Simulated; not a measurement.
# LiCl: a jump of Na

Aim: the barrier when interstitial Na hops to an equivalent place in LiCl, in a supercell of 16 host sites with charge +1. The ends are relaxed and joined by a climbing-image nudged elastic band.

Method: DFT PBE, scalar-relativistic, plane waves, PAW.

**The experiment to reproduce.**

A printed reference work, data compilation reports, for a bulk crystal of LiCl at 298.15 K: lattice constant a 5.13988 Å.

How close the calculation comes is told below.

**1. The system as given**

Symmetry: Fm-3m, No. 225, cubic system. The conventional cell has a = 5.084 Å, b = 5.084 Å, c = 5.084 Å, α = 90.00°, β = 90.00°, γ = 90.00°. Li (site symmetry m-3m) has 6 Cl at 2.54 Å as nearest neighbours. Cl (site symmetry m-3m) has 6 Li at 2.54 Å as nearest neighbours.

Coordinates:

```cif
data_structure
_symmetry_space_group_name_H-M 'Fm-3m'
_symmetry_Int_Tables_number 225
_cell_length_a 5.0842
_cell_length_b 5.0842
_cell_length_c 5.0842
_cell_angle_alpha 90.000
_cell_angle_beta 90.000
_cell_angle_gamma 90.000
_cell_volume 131.43
loop_
_atom_site_label
_atom_site_type_symbol
_atom_site_symmetry_multiplicity
_atom_site_Wyckoff_symbol
_atom_site_fract_x
_atom_site_fract_y
_atom_site_fract_z
_atom_site_occupancy
Li1 Li 4 a 0.00000 0.00000 0.00000 1
Cl1 Cl 4 b 0.50000 0.00000 0.00000 1
```

The structure comes from the Materials Project (structure only).

**2. Probe: one point at the start**

input.yaml

```yaml
crystal:
  lattice:
    - [0.0, 2.542122339, 2.542122339]
    - [2.542122339, 0.0, 2.542122339]
    - [2.542122339, 2.542122339, 0.0]
  atoms:
    - { symbol: Li, position: [0.0, 0.0, 0.0] }
    - { symbol: Cl, position: [0.5, 0.5, 0.5] }
basis:
  ecutwfc: 420
kpoints:
  mp_grid: { grid: [6, 6, 6] }
hamiltonian:
  xc: pbe
scf:
  occupations: { method: gaussian, width: 0.1 }
output:
  forces: true
  stress: true
  eigenvalues: true
```

On the command line:

```console
> dft run input.yaml --threads 4 --pin off --max-ram 8192MiB --backend cpu --events-out ev --progress --plain --runs-dir out
```

Log, shortened:

```text
Warning: RAYON_NUM_THREADS=4 ignored (pool sized by the plan → 4); use --threads N
[...]
Pseudopotentials: kind: paw
Pseudopotential: Li, paw, valence charge 3, recommended cutoff 420 eV (normal), Li.paw
Pseudopotential: Cl, paw, valence charge 7, recommended cutoff 420 eV (normal), Cl.paw
Functional definition: PBE
[...]
Crystal: 2 atoms, lattice volume = 32.856 Å³
Basis set: ecut = 420 eV, 645 PW (Γ), exchange–correlation on 50×50×50 points (8 copies of the dense FFT grid, shifted against one another)
Bands: 9, of which v1, the nominal top of the filled ones, is band 5 counted from 1 (4 counted from 0)
Symmetry: 48 space group operations
Space group: Fm-3m (ITA 225), of the structure as read, at distance tolerance 3.2e-5 Å
[...]
SCF iter   6: F=-1287.828482 eV  HF=-1287.828482 eV  |F-HF|=1.18e-11  |Δ(HF+E_count)|=  6.09e-11  Δρ=2.22e-7  dr2=2.19e-11  ethr=9.60e-12  ⟨swp⟩=1.2  Hψ=407  notcnv=0
[...]
SCF converged after 6 iterations
Free energy (F): -1287.828482 eV
[...]
E sigma→0 (E₀):  -1287.828482 eV
Fermi energy:    5.181109 eV
[...]
--- Forces (eV/Å), atoms counted from 1 ---
  atom   1  Li    -0.00000000     0.00000000     0.00000000
  atom   2  Cl     0.00000000    -0.00000000     0.00000000
[...]
--- Stress (GPa, compression-positive) ---
        1.345132      -0.000000      -0.000000
        0.000000       1.345132       0.000000
       -0.000000      -0.000000       1.345132
  P = ⅓ Tr σ = 1.3451 GPa (13.451 kbar)
--- Band table (eV; the first three rows and the last of 16) ---
  k-point 0: bands = ["-41.5214", "-11.5542", "1.9384", "1.9384", "1.9384", "8.4221", "13.7458", "13.7458", "13.7458"]
[...]
```

It took 0.33 s on 4 threads of Arm Neoverse V2, shared host; peak memory 0.24 GiB.

Read-out: pressure 1.3 GPa, largest force 0.00 eV/Å, gap on this mesh 6.48 eV. By this gap the next run takes a mesh of 8×8×8 and a smearing of 0.02 eV.

**3. Relaxing cell and atoms**

Edit input.yaml of step 2 so:

```diff
@@ -11,3 +11,3 @@
 kpoints:
-  mp_grid: { grid: [6, 6, 6] }
+  mp_grid: { grid: [8, 8, 8] }
 hamiltonian:
@@ -15,3 +15,3 @@
 scf:
-  occupations: { method: gaussian, width: 0.1 }
+  occupations: { method: gaussian, width: 0.02 }
 output:
@@ -20 +20,6 @@
   eigenvalues: true
+relax:
+  adjacent_minimum: "off"
+  f_tol: 0.005
+  max_steps: 80
+  cell: { stress_tol: 0.05 }
```

On the command line:

```console
> dft run input.yaml --threads 4 --pin off --max-ram 8192MiB --backend cpu --events-out ev --progress --plain --runs-dir out
```

Log, shortened:

```text
Warning: RAYON_NUM_THREADS=4 ignored (pool sized by the plan → 4); use --threads N
[...]
[... 4 set-up lines as earlier in the session ...]
[...]
Crystal: 2 atoms, lattice volume = 32.856 Å³
[...]
  cell:  # Å, volume = 34.1265 Å³
    - [-2.6495934571057068e-33, 2.5744668642623507, 2.5744668642623507]
    - [2.5744668642623507, -6.878752244409047e-34, 2.5744668642623507]
    - [2.5744668642623507, 2.5744668642623507, -1.503134749704199e-33]
  atoms:
    - { symbol: Li, position: [-4.7350444025969976e-36, 4.537750885812343e-36, 1.2824078590651547e-35] }
    - { symbol: Cl, position: [0.49999999999999994, 0.49999999999999994, 0.49999999999999994] }
```

It took 0.92 s on 4 threads of Arm Neoverse V2, shared host; peak memory 0.27 GiB.

Step by step:

| step | E - E(step 1) (eV/cell) | largest force component (eV/Å) | pressure (GPa) | volume (Å³) |
| --- | --- | --- | --- | --- |
| 1 | 0.0000 | 0.0000 | 1.34 | 32.86 |
| 2 | -0.0046 | 0.0000 | 0.44 | 33.69 |
| 3 | -0.0052 | 0.0000 | 0.03 | 34.13 |
| 4 | -0.0053 | 0.0000 | 0.03 | 34.13 |

Step 1 is the start. Step 4 repeats the geometry before it on a plane-wave basis chosen anew for that cell, so its energy need not be comparable with the rows above.

Lengths and angles in the start's conventional setting:

|  | before | after | change |
| --- | --- | --- | --- |
| a (Å) | 5.084 | 5.149 | +1.3 % |
| b (Å) | 5.084 | 5.149 | +1.3 % |
| c (Å) | 5.084 | 5.149 | +1.3 % |
| volume (Å³/atom) | 16.43 | 17.06 | +3.9 % |
| shortest distance (Å) | 2.542 | 2.574 | +1.3 % |
| space group (0.01 Å) | Fm-3m | Fm-3m | same |

Forces and stress were held to the start's 48 operations: a distortion of lower symmetry was not tested.

**4. Relaxing the first end**

The supercell's rows are 0 -2 2; 0 0 2; -2 0 2 in vectors of the relaxed cell. Atom 17 is the Na that will move.

input.yaml

```yaml
crystal:
  lattice:
    - [0.0, 5.1489337285, -5.1489337285]
    - [5.1489337285, 5.1489337285, 0.0]
    - [5.1489337285, 0.0, -5.1489337285]
  atoms:
    - { symbol: Li, position: [0.5, 0.5, 0.0] }
    - { symbol: Li, position: [0.5, 0.0, 0.0] }
    - { symbol: Li, position: [1.0, 0.5, 0.0] }
    - { symbol: Li, position: [1.0, 0.0, 0.0] }
    - { symbol: Li, position: [0.5, 0.5, 0.5] }
    - { symbol: Li, position: [0.5, 0.0, 0.5] }
    - { symbol: Li, position: [1.0, 0.5, 0.5] }
    - { symbol: Li, position: [1.0, 0.0, 0.5] }
    - { symbol: Cl, position: [0.25, 0.75, 0.25] }
    - { symbol: Cl, position: [0.25, 0.25, 0.25] }
    - { symbol: Cl, position: [0.75, 0.75, 0.25] }
    - { symbol: Cl, position: [0.75, 0.25, 0.25] }
    - { symbol: Cl, position: [0.25, 0.75, 0.75] }
    - { symbol: Cl, position: [0.25, 0.25, 0.75] }
    - { symbol: Cl, position: [0.75, 0.75, 0.75] }
    - { symbol: Cl, position: [0.75, 0.25, 0.75] }
    - { symbol: Na, position: [0.8586833415, 0.3726601016, 0.8873706742] }
total_charge: 1
basis:
  ecutwfc: 420
  xc_grid: 2
kpoints:
  mp_grid: { grid: [2, 2, 2], shift: [0.0, 0.0, 0.0] }
hamiltonian:
  xc: pbe
scf:
  occupations: { method: gaussian, width: 0.02 }
output:
  forces: true
  stress: false
  eigenvalues: true
relax:
  adjacent_minimum: "off"
  f_tol: 0.02
  max_steps: 60
```

On the command line:

```console
> dft run input.yaml --threads 4 --pin off --max-ram 8192MiB --backend cpu --events-out ev --progress --plain --runs-dir out
```

Log, shortened:

```text
Warning: RAYON_NUM_THREADS=4 ignored (pool sized by the plan → 4); use --threads N
[...]
[... 3 set-up lines as earlier in the session ...]
Pseudopotential: Na, paw, valence charge 9, recommended cutoff 420 eV (normal), Na.paw
[... 1 set-up line as earlier in the session ...]
[...]
Crystal: 17 atoms, lattice volume = 273.012 Å³
[...]
relax step   4: F+E_penalty+E_count = -11793.11013636 eV  Δ(F+E_penalty+E_count) = -1.301e-1 eV  max|allowed force component| = 1.022e-1 eV/Å  Δτ_max = 0.1290 Å  (5 SCF iters, dr2 threshold 8.14e-6 eV, accepted)
[...]
relax step   5: F+E_penalty+E_count = -11793.13246410 eV  Δ(F+E_penalty+E_count) = -2.233e-2 eV  max|allowed force component| = 1.797e-2 eV/Å  Δτ_max = 0.0605 Å  (5 SCF iters, dr2 threshold 1.39e-6 eV, accepted)
[...]
SCF iter   1: F=—  HF=-11793.132760 eV  |F-HF|=—  |Δ(HF+E_count)|=         —  Δρ=1.39e-5  dr2=6.37e-7  ethr=7.23e-10  ⟨swp⟩=1.0  Hψ=1200  notcnv=0
```

**5. The output, continued: Na interstitial, charge +1, atoms relaxed**

Output, continued:

```text
preconditioner: auto → Resta (q_TF=auto, 2.259 Å⁻¹)  ε∞=2.9  [insulator: Δε(μ)=6.044 eV  Ē_g=12.933 eV  σ=0.020 eV  W_gap=1.00  n_scr=58 (ndim 8)  ℏωp=18.0 eV  f_vac=0.000  D(μ)=0.00/eV (n_scr^D=0)  ε∞_Penn≈2.9]
SCF iter   2: F=—  HF=-11793.132464 eV  |F-HF|=—  |Δ(HF+E_count)|=   2.96e-4  Δρ=5.88e-6  dr2=1.06e-7  ethr=7.23e-10  ⟨swp⟩=2.0  Hψ=768  notcnv=0
SCF iter   3: F=-11793.132464 eV  HF=-11793.132464 eV  |F-HF|=1.90e-8  |Δ(HF+E_count)|=   7.85e-8  Δρ=2.79e-6  dr2=2.69e-8  ethr=1.14e-10  ⟨swp⟩=4.6  Hψ=1398  notcnv=0
SCF 6 converged in 3 iterations: F = -11793.132464 eV  dr2 = 2.69e-8
relax step   6: F+E_penalty+E_count = -11793.13246431 eV  Δ(F+E_penalty+E_count) = -2.104e-7 eV  max|allowed force component| = 1.794e-2 eV/Å  Δτ_max = 0.0000 Å  (3 SCF iters, accepted)
SCF converged after 3 iterations
Free energy (F): -11793.132464 eV
Harris-Foulkes:  -11793.132464 eV  (|F-HF|=1.90e-8)
Internal energy: -11793.132464 eV  (E = F + TS)
E sigma→0 (E₀):  -11793.132464 eV
Fermi energy:    5.152997 eV
--- Per-component energies (eV) ---
  E_band       = -998.853521
  E_kinetic    = 1590.596130
  E_local      = -3989.647240  (includes V_loc(G=0)·N_el)
  E_nonlocal   = 77.954076
  E_hartree    = 1289.848033
  E_xc         = -984.156407
  E_vxc        = -1140.268028  (∫ρ·V_xc dr)
  E_paw        = -5706.474953  (= ΣΔE_a)
  E_vpaw       = -117.184259  (= ΣTr[D̂ρ^β])
  E_aug_tail   = 0.000762  (compensation charges beyond the density's cutoff)
  E_ewald      = -4071.252865
  E_smearing   = -0.000000  (= −TS)
  E_closure    = -0.000000  (closes the sum)
  E_deformation_potential = 12.097882  (in the stress; not in F)
  Σ components = -11793.132464   (vs F -11793.132464, Δ=0.00e0)
--- Forces (eV/Å), atoms counted from 1 ---
  atom   1  Li    -0.00136059     0.00092638    -0.00158702
  atom   2  Li    -0.00289074     0.00241989     0.00357264
  atom   3  Li     0.00091455     0.00049648    -0.00060655
  atom   4  Li     0.00058173    -0.00031308     0.00046981
  atom   5  Li    -0.00245085    -0.00373723    -0.00275525
  atom   6  Li     0.00362233     0.00222723    -0.00300398
  atom   7  Li    -0.00131897     0.00132982     0.00148208
  atom   8  Li     0.00327360    -0.00359991     0.00304831
  atom   9  Cl     0.00565978     0.00505626    -0.00425840
  atom  10  Cl    -0.00574286    -0.00675575    -0.00530438
  atom  11  Cl     0.00690242    -0.00692252     0.00724558
  atom  12  Cl     0.01671769    -0.01729251    -0.01680753
  atom  13  Cl    -0.00375909     0.00412498     0.00503462
  atom  14  Cl    -0.01737528     0.01677928    -0.01794315
  atom  15  Cl     0.01731869     0.01626461     0.01674232
  atom  16  Cl    -0.01639817    -0.01743588     0.01628998
  atom  17  Na    -0.00369198     0.00643135    -0.00161458
  max |Σ_I F_I| component: 4.49e-6 eV/Å
--- Band table (eV; the first three rows and the last of 8) ---
  k-point 0: bands = ["-46.9013", "-41.5552", "-41.5466", "-41.5420", "-41.5390", "-40.9459", "-40.9442", "-40.9426", "-40.9407", "-18.8828", "-18.8813", "-18.8807", "-11.3191", "-10.8130", "-10.8079", "-10.7985", "-10.7392", "-10.3848", "-10.3809", "-10.3785", "-1.0239", "-0.7247", "-0.7073", "-0.7067", "-0.6320", "-0.6303", "-0.6296", "0.8852", "0.8867", "0.8903", "1.0495", "1.0529", "1.0550", "1.6692", "1.6704", "1.6722", "1.8094", "1.8098", "1.9444", "1.9449", "1.9461", "2.1240", "2.1286", "2.1311", "8.1749", "8.4951", "8.9058", "8.9066", "8.9073", "9.5437", "9.5542", "9.5592", "10.3186", "10.3202", "10.7208", "11.3854", "11.3862", "11.6188", "11.6240", "11.6351", "11.7336"]
  k-point 1: bands = ["-46.9013", "-41.5552", "-41.5466", "-41.5420", "-41.5390", "-40.9455", "-40.9445", "-40.9426", "-40.9407", "-18.8828", "-18.8813", "-18.8808", "-11.1149", "-11.0186", "-10.7794", "-10.7687", "-10.6956", "-10.4606", "-10.4229", "-10.4179", "-0.6418", "-0.3853", "-0.3497", "-0.3433", "-0.2781", "-0.2758", "0.3488", "0.4683", "0.6177", "0.6695", "0.6831", "0.9529", "0.9535", "1.1280", "1.2657", "1.2687", "1.2746", "1.3763", "1.3798", "1.6632", "1.9366", "1.9367", "2.0387", "2.0454", "9.0067", "9.2332", "9.5293", "9.7937", "9.8012", "10.1312", "10.2820", "10.2855", "11.3566", "11.3611", "11.5931", "11.5977", "11.6989", "11.8815", "12.5153", "12.5203", "12.5777"]
  k-point 2: bands = ["-46.9013", "-41.5552", "-41.5466", "-41.5419", "-41.5390", "-40.9457", "-40.9441", "-40.9427", "-40.9407", "-18.8828", "-18.8814", "-18.8807", "-11.1179", "-11.0133", "-10.7844", "-10.7705", "-10.6911", "-10.4641", "-10.4222", "-10.4153", "-0.6451", "-0.3853", "-0.3535", "-0.3455", "-0.2747", "-0.2726", "0.3570", "0.4665", "0.6193", "0.6672", "0.6843", "0.9566", "0.9571", "1.1223", "1.2586", "1.2644", "1.2708", "1.3795", "1.3845", "1.6659", "1.9330", "1.9331", "2.0408", "2.0494", "9.0092", "9.2318", "9.5220", "9.7946", "9.8049", "10.1302", "10.2760", "10.2813", "11.3602", "11.3654", "11.5961", "11.6013", "11.6981", "11.8840", "12.5102", "12.5150", "12.5837"]
  k-point 7: bands = ["-46.9013", "-41.5552", "-41.5466", "-41.5419", "-41.5390", "-40.9456", "-40.9443", "-40.9427", "-40.9407", "-18.8828", "-18.8813", "-18.8807", "-11.1161", "-11.0166", "-10.7818", "-10.7690", "-10.6939", "-10.4620", "-10.4229", "-10.4166", "-0.6431", "-0.3853", "-0.3515", "-0.3438", "-0.2770", "-0.2744", "0.3520", "0.4676", "0.6180", "0.6684", "0.6841", "0.9542", "0.9549", "1.1258", "1.2631", "1.2669", "1.2732", "1.3773", "1.3818", "1.6642", "1.9352", "1.9354", "2.0392", "2.0472", "9.0077", "9.2326", "9.5264", "9.7936", "9.8031", "10.1308", "10.2796", "10.2840", "11.3579", "11.3628", "11.5944", "11.5991", "11.6989", "11.8824", "12.5128", "12.5187", "12.5811"]
--- Relaxed structure (6 steps of the walk, 6 accepted, 0 SCFs on fresh bases) ---
  F+E_penalty+E_count = -11793.13246431 eV   max|allowed force component| = 1.794e-2 eV/Å
  atoms:
    - { symbol: Li, position: [0.4307475934652553, 0.5231954469753257, 0.023017337436074425] }
    - { symbol: Li, position: [0.501357479831259, 0.0019177036486753007, -0.005495095878247064] }
    - { symbol: Li, position: [1.0220274489051706, 0.5218425118898437, 0.02206626104729198] }
    - { symbol: Li, position: [1.0225672669920507, -0.06716339015145278, 0.02233889302922487] }
    - { symbol: Li, position: [0.5013092475635087, 0.4938143730358543, 0.502558337013472] }
    - { symbol: Li, position: [0.5013503657801969, 0.0019469508197835772, 0.5024874633700641] }
    - { symbol: Li, position: [1.021726956087884, 0.5216158627792262, 0.43490091342222026] }
    - { symbol: Li, position: [0.9932232082126768, 0.001872732854670378, 0.5025980932957679] }
    - { symbol: Cl, position: [0.2500192976990005, 0.7504314732544295, 0.2511661614877487] }
    - { symbol: Cl, position: [0.24998495386425562, 0.24846337081549175, 0.2509238068308281] }
    - { symbol: Cl, position: [0.7487119604278794, 0.7501784941578191, 0.2506769667102946] }
    - { symbol: Cl, position: [0.7391145309386803, 0.23981066719516242, 0.28092298476580024] }
    - { symbol: Cl, position: [0.25007367392539037, 0.7505599046220983, 0.7483658126029857] }
    - { symbol: Cl, position: [0.2761067796161437, 0.2408331311335441, 0.7416928585150598] }
    - { symbol: Cl, position: [0.7394642878718339, 0.7786363373668784, 0.7410856439302084] }
    - { symbol: Cl, position: [0.7392672181247677, 0.24004789721945874, 0.7406645638012916] }
    - { symbol: Na, position: [0.8716310721940475, 0.3746566339831917, 0.8773996728199152] }
```

Wall time 10 s (4 threads of Arm Neoverse V2, shared host); peak memory 0.74 GiB.

The steps of the relaxation:

| step | energy from step 1 (eV/cell) | largest force component (eV/Å) |
| --- | --- | --- |
| 1 | 0.0000 | 1.6633 |
| 2 | -1.2583 | 0.6765 |
| 3 | -1.7838 | 0.2470 |
| 4 | -1.9139 | 0.1022 |
| 5 | -1.9362 | 0.0180 |
| 6 | -1.9362 | 0.0179 |

Step 1 is the start. Step 6 solves the same geometry again.

The atom that moved most is Li1, by 0.41 Å.

(Part 1 of 3 ends here.)
